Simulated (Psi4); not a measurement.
# HF/aug-cc-pVDZ run of BF3 (boron trifluoride)

What is the vertical electron affinity of BF3 (boron trifluoride) at HF/aug-cc-pVDZ? 

The calculation is run with Psi4 1.11.

1 further run of the same task is left out (set aside as unsound or not needed).

**Experimental background.**

Boron trifluoride is a planar molecule of $D_{3h}$ symmetry. A compiled B–F distance, obtained from electron diffraction and infrared data, is $1.313$ Å [8].

Compiled vibrational fundamentals for the isotopologue $^{10}$BF$_3$ are $888\ \mathrm{cm^{-1}}$ for $\nu_1$ ($A_1'$), $718\ \mathrm{cm^{-1}}$ for $\nu_2$ ($A_2''$), $1505\ \mathrm{cm^{-1}}$ for $\nu_3$ ($E'$) and $482\ \mathrm{cm^{-1}}$ for $\nu_4$ ($E'$) [6]. In absolute terms the boron mass matters most for $\nu_3$, which lies some $50\ \mathrm{cm^{-1}}$ lower in the more abundant $^{11}$BF$_3$, whereas $\nu_1$ leaves the boron atom at rest and is almost unaffected. Compared with a static calculation, vibrational averaging lengthens the bond by a few thousandths of an ångström, and anharmonicity places the fundamentals about 1–2 % below the harmonic wavenumbers.

The compiled enthalpy of formation of the gas from the elements is $-271.082\ \mathrm{kcal\,mol^{-1}}$ at 0 K [1] and $-1135.95 \pm 0.8\ \mathrm{kJ\,mol^{-1}}$ at 298.15 K [2]. The standard molar entropy of the gas at 298.15 K is given as $254.12\ \mathrm{J\,mol^{-1}\,K^{-1}}$ [5].

Compiled ionisation energies from ultraviolet photoelectron spectroscopy cover four bands. The first, assigned to $1a_2'$, has an adiabatic energy of $15.57 \pm 0.02$ eV and a vertical energy of $15.95 \pm 0.02$ eV [4]. In the same order, the values are $16.30 \pm 0.01$ and $16.67 \pm 0.01$ eV for $1e''$, $16.92 \pm 0.01$ and $17.14 \pm 0.01$ eV for $3e'$, and $18.98 \pm 0.01$ and $19.13 \pm 0.02$ eV for $1a_2''$ [4]. The assignment of the first three bands is disputed: another study gives them to $3e'$, $1a_2'$ and $1e''$, in that order [4]. The gap between adiabatic and vertical energies narrows from $0.38$ eV in the first band to $0.15$ eV in the last.

Vacuum-ultraviolet absorption was measured with synchrotron radiation on gas enriched in $^{10}$B, at pressures up to 101 kPa; the uncertainty of $\pm 0.25$ nm on each peak reflects the spectrometer resolution [3]. The absorption in this range is very weak. Peaks occur at $137.88$, $139.41$ and $140.76$ nm in one band, and at $154.56$, $157.37$ and $159.95$ nm in a second [3]. A third band has peaks at $193.97$, $195.59$, $197.04$, $198.62$, $200.16$, $201.70$ and $203.37$ nm, tentatively read as a vibrational series of a transition that changes the molecular symmetry [3]. Neighbouring peaks in this band are about $0.05$ eV apart; if the reading is right, they mark vibronic levels, and no single one gives the vertical excitation energy. At shorter wavelengths, earlier work quoted in the same paper found its longest-wavelength distinctive feature at 95 nm, with a peak cross section of 45 Mb [3].

The compiled average dipole polarizability of the ground state is $3.31 \times 10^{-24}\ \mathrm{cm^3}$ [7]. This is well above the usual electronic polarizability, about $2.4 \times 10^{-24}\ \mathrm{cm^3}$, and is unsuited to comparison with a purely electronic result.

Compiled nuclear magnetic resonance data give a $^{19}$F shift of $-131$ ppm relative to CFCl$_3$, a $^{11}$B shift of $10$ ppm relative to Et$_2$O·BF$_3$, and a one-bond $^{11}$B–$^{19}$F coupling of $15$ Hz [9].

Sources

[1] a printed reference work, on thermochemical data of barium, beryllium, bismuth, boron compounds
[2] a printed reference work, on standard thermochemical values of elements and compounds
[3] "High-resolution, vacuum-ultraviolet absorption spectrum of boron trifluoride" (2014, arXiv:1410.4737)
[4] a printed reference work, on ultraviolet photoelectron ionization energies of small molecules
[5] a printed reference work, on thermodynamic functions of common elements and compounds
[6] a printed reference work, on vibrational frequencies of planar XY3 molecules and ions
[7] a printed reference work, on average electric dipole polarizabilities of molecules
[8] a printed reference work, on gas-phase structures of small inorganic molecules
[9] a printed reference work, on NMR chemical shifts and coupling constants of heteronuclei

This is context; the session makes no direct comparison.

### Step 1. Starting point

The species is BF3 (4 atoms), meant as a singlet with charge 0. As SMILES, `FB(F)F`. The coordinates come from a PBE0-D4/def2-TZVP relaxation.

Bond lengths: F1–B2 1.311 Å, B2–F3 1.311 Å, B2–F4 1.311 Å. Angles: F1–B2–F3 120.0°, F1–B2–F4 120.0°, F3–B2–F4 120.0°.

### Step 2. Energy and gradient at HF/aug-cc-pVDZ

The input, job.in:

```
memory 1.6 GB

molecule geom {
  0 1
  F
  B 1 r2
  F 2 r3 1 a3
  F 2 r4 1 a4 3 d4

  r2 = 1.311142
  r3 = 1.31115
  a3 = 120.00173
  r4 = 1.311149
  a4 = 120.00116
  d4 = 179.99649
  symmetry c1
  no_reorient
  no_com
}

set basis aug-cc-pVDZ
set puream true
set e_convergence 1e-09
set d_convergence 1e-08
set scf_type pk

e, wfn = gradient("scf", return_wfn=True)
oeprop(wfn, "DIPOLE", "MULLIKEN_CHARGES", "QUADRUPOLE")
print_variables()
```

On the command line:

```bash
$ psi4 job.in job.out -n 1
```

job.out:

```text
[...]
  Running in c1 symmetry.
[...]
  Nuclear repulsion =  111.109151371812246
[...]
  Multiplicity = 1
[...]
  Nalpha       = 16
  Nbeta        = 16
[...]
    Number of basis functions: 92
[...]
   @RHF iter   1:  -323.14711975966634   -9.39534e-01   5.20724e-03 ADIIS/DIIS
[...]
   @RHF iter   9:  -323.22271873345363   -1.09708e-11   6.81796e-09 DIIS
[...]
    Orbital Energies [Eh]
    ---------------------
    Doubly Occupied:
       1A    -26.353707     2A    -26.353701     3A    -26.353689
       4A     -7.805803     5A     -1.695995     6A     -1.652656
       7A     -1.652646     8A     -0.865016     9A     -0.818583
      10A     -0.818577    11A     -0.765886    12A     -0.702433
      13A     -0.702429    14A     -0.688557    15A     -0.688550
      16A     -0.664861
[...]
  @RHF Final Energy:  -323.22271873345363
   => Energetics <=
    Nuclear Repulsion Energy =            111.1091513718122457
    One-Electron Energy =                -671.4975635219132073
    Two-Electron Energy =                 237.1656934166473434
    Total Energy =                       -323.2227187334536325
[...]
  -Total Gradient:
     Atom            X                  Y                   Z
    ------   -----------------  -----------------  -----------------
       1        0.000002964759     0.000000886472    -0.001140521993
       2       -0.000008955067    -0.000000061561    -0.000012399687
       3        0.000002964963    -0.000986728385     0.000577217354
       4        0.000003025345     0.000985903474     0.000575704327
[...]
 Multipole Moments:
 ------------------------------------------------------------------------------------
     Multipole            Electronic (a.u.)      Nuclear  (a.u.)        Total (a.u.)
 ------------------------------------------------------------------------------------
 L = 1.  Multiply by 2.5417464519 to convert [e a0] to [Debye]
 Dipole X            :         -0.0000583            0.0000079           -0.0000504
 Dipole Y            :         -0.0000046            0.0000006           -0.0000040
 Dipole Z            :         -0.0000705            0.0000074           -0.0000631
 Magnitude           :                                                    0.0000809
 L = 2.  Multiply by 1.3450342976 to convert [e a0^2] to [Debye ang]
 Quadrupole XX       :        -13.1785721            0.0000001          -13.1785719
 Quadrupole XY       :         -0.0026385            0.0025385           -0.0001000
[...]
  Mulliken Charges: (a.u.)
   Center  Symbol    Alpha    Beta     Spin     Total
       1     F     4.74395  4.74395  0.00000 -0.48790
       2     B     1.76814  1.76814  0.00000  1.46372
       3     F     4.74396  4.74396  0.00000 -0.48791
       4     F     4.74396  4.74396  0.00000 -0.48791
   Total alpha = 16.00000, Total beta = 16.00000, Total charge =  0.00000
  Variable Map:
  ----------------------------------------------------------------------------
  "CURRENT ENERGY"           =>    -323.222718733454
  "CURRENT REFERENCE ENERGY" =>    -323.222718733454
[...]
```

Run time: 6.9 s. Hardware: 1 thread of Intel Xeon Platinum 8488C (Sapphire Rapids), shared host; peak memory 0.34 GiB.

### Step 3. The doublet anion: the energy at UHF/aug-cc-pVDZ

The input, calc.py:

```python
import psi4

psi4.set_memory('1600 MB')
psi4.set_num_threads(1)
psi4.core.set_output_file('bf3.out', False)

molecule = psi4.geometry("""
-1 2
F
B 1 1.311142
F 2 1.31115 1 120.00173
F 2 1.311149 1 120.00116 3 179.99649
units angstrom
symmetry c1
no_reorient
no_com
""")

options = {'reference': 'uhf', 'puream': True, 'e_convergence': 1e-09, 'd_convergence': 1e-08, 'scf_type': 'pk', 'maxiter': 100}
psi4.set_options(options)

energy_value, wavefunction = psi4.energy("hf/aug-cc-pVDZ", return_wfn=True)
psi4.oeprop(wavefunction, "WIBERG_LOWDIN_INDICES", "LOWDIN_CHARGES", "MAYER_INDICES", title="HF")
print(f'total energy {energy_value:.8f} hartree = {energy_value * 27.211386:.5f} eV')
```

On the command line:

```bash
$ python calc.py
```

bf3.out:

```text
[...]
  Running in c1 symmetry.
[...]
  Nuclear repulsion =  111.109151371812246
[...]
  Multiplicity = 2
[...]
  Nalpha       = 17
  Nbeta        = 16
[...]
    Number of basis functions: 92
[...]
   @UHF iter   1:  -323.01296870739361   -8.05383e-01   5.52888e-03 ADIIS/DIIS
[...]
   @UHF iter  16:  -323.17063406065211    2.97860e-11   3.99624e-09 DIIS
[...]
   @S^2 Observed:                7.500196869E-01
[...]
    Orbital Energies [Eh]
    ---------------------
    Alpha Occupied:
       1A    -26.214698     2A    -26.214692     3A    -26.214681
       4A     -7.667569     5A     -1.558010     6A     -1.514939
       7A     -1.514930     8A     -0.727671     9A     -0.681165
      10A     -0.681159    11A     -0.628528    12A     -0.565057
      13A     -0.565054    14A     -0.552744    15A     -0.552738
      16A     -0.527263    17A      0.051911
    Alpha Virtual:
      18A      0.146362    19A      0.160130    20A      0.160130
      21A      0.323324    22A      0.323325    23A      0.330530
      24A      0.331637    25A      0.382554    26A      0.382557
[...]
  @UHF Final Energy:  -323.17063406065211
   => Energetics <=
    Nuclear Repulsion Energy =            111.1091513718122457
    One-Electron Energy =                -675.8650156483663523
    Two-Electron Energy =                 241.5852302159020155
    Total Energy =                       -323.1706340606521053
  UHF NO Occupations:
  HONO-2 :   15  A 1.9999979
  HONO-1 :   16  A 1.9999957
[...]
 Multipole Moments:
 ------------------------------------------------------------------------------------
     Multipole            Electronic (a.u.)      Nuclear  (a.u.)        Total (a.u.)
 ------------------------------------------------------------------------------------
 L = 1.  Multiply by 2.5417464519 to convert [e a0] to [Debye]
 Dipole X            :         -0.0010657            0.0000079           -0.0010578
 Dipole Y            :         -0.0000001            0.0000006            0.0000005
 Dipole Z            :         -0.0000204            0.0000074           -0.0000130
 Magnitude           :                                                    0.0010579
[...]
```

The script printed:

```text
total energy -323.17063406 hartree = -8793.92087 eV
```

Run time: 3.6 s. Hardware: 1 thread of Intel Xeon Platinum 8488C (Sapphire Rapids), shared host; peak memory 0.35 GiB.

### Step 4. What came out

Level: HF/aug-cc-pVDZ.

| quantity | value |
| --- | --- |
| singlet BF3: total energy | -323.22272 Eh |
| singlet BF3: dipole moment | 0.00 D |
| singlet BF3: HOMO energy | -18.09 eV |
| singlet BF3: LUMO energy | 1.33 eV |
| singlet BF3: HOMO–LUMO gap | 19.42 eV |
| singlet BF3: largest force on an atom | 0.059 eV/Å |
| doublet anion: total energy | -323.17063 Eh |
| doublet anion: HOMO energy (highest over α and β) | 1.41 eV |
| doublet anion: LUMO energy (lowest over α and β) | 3.98 eV |
| doublet anion: ⟨S²⟩ | 0.750 |
| vertical electron affinity (to the doublet anion) | -1.417 eV |

What this shows: The anion lies 1.42 eV (137 kJ/mol) above the neutral: the electron isn't bound at this level, and such a value depends on the basis. Hartree–Fock misses the correlation that binds many anions. Mulliken charges (singlet BF3) run from -0.49 on F3 to +1.46 on B2; in a basis this large or diffuse they mean little. The HOMO (doublet anion) lies at positive energy, 1.41 eV: the electron is unbound at this level or held by a compact basis; values depend on the basis.
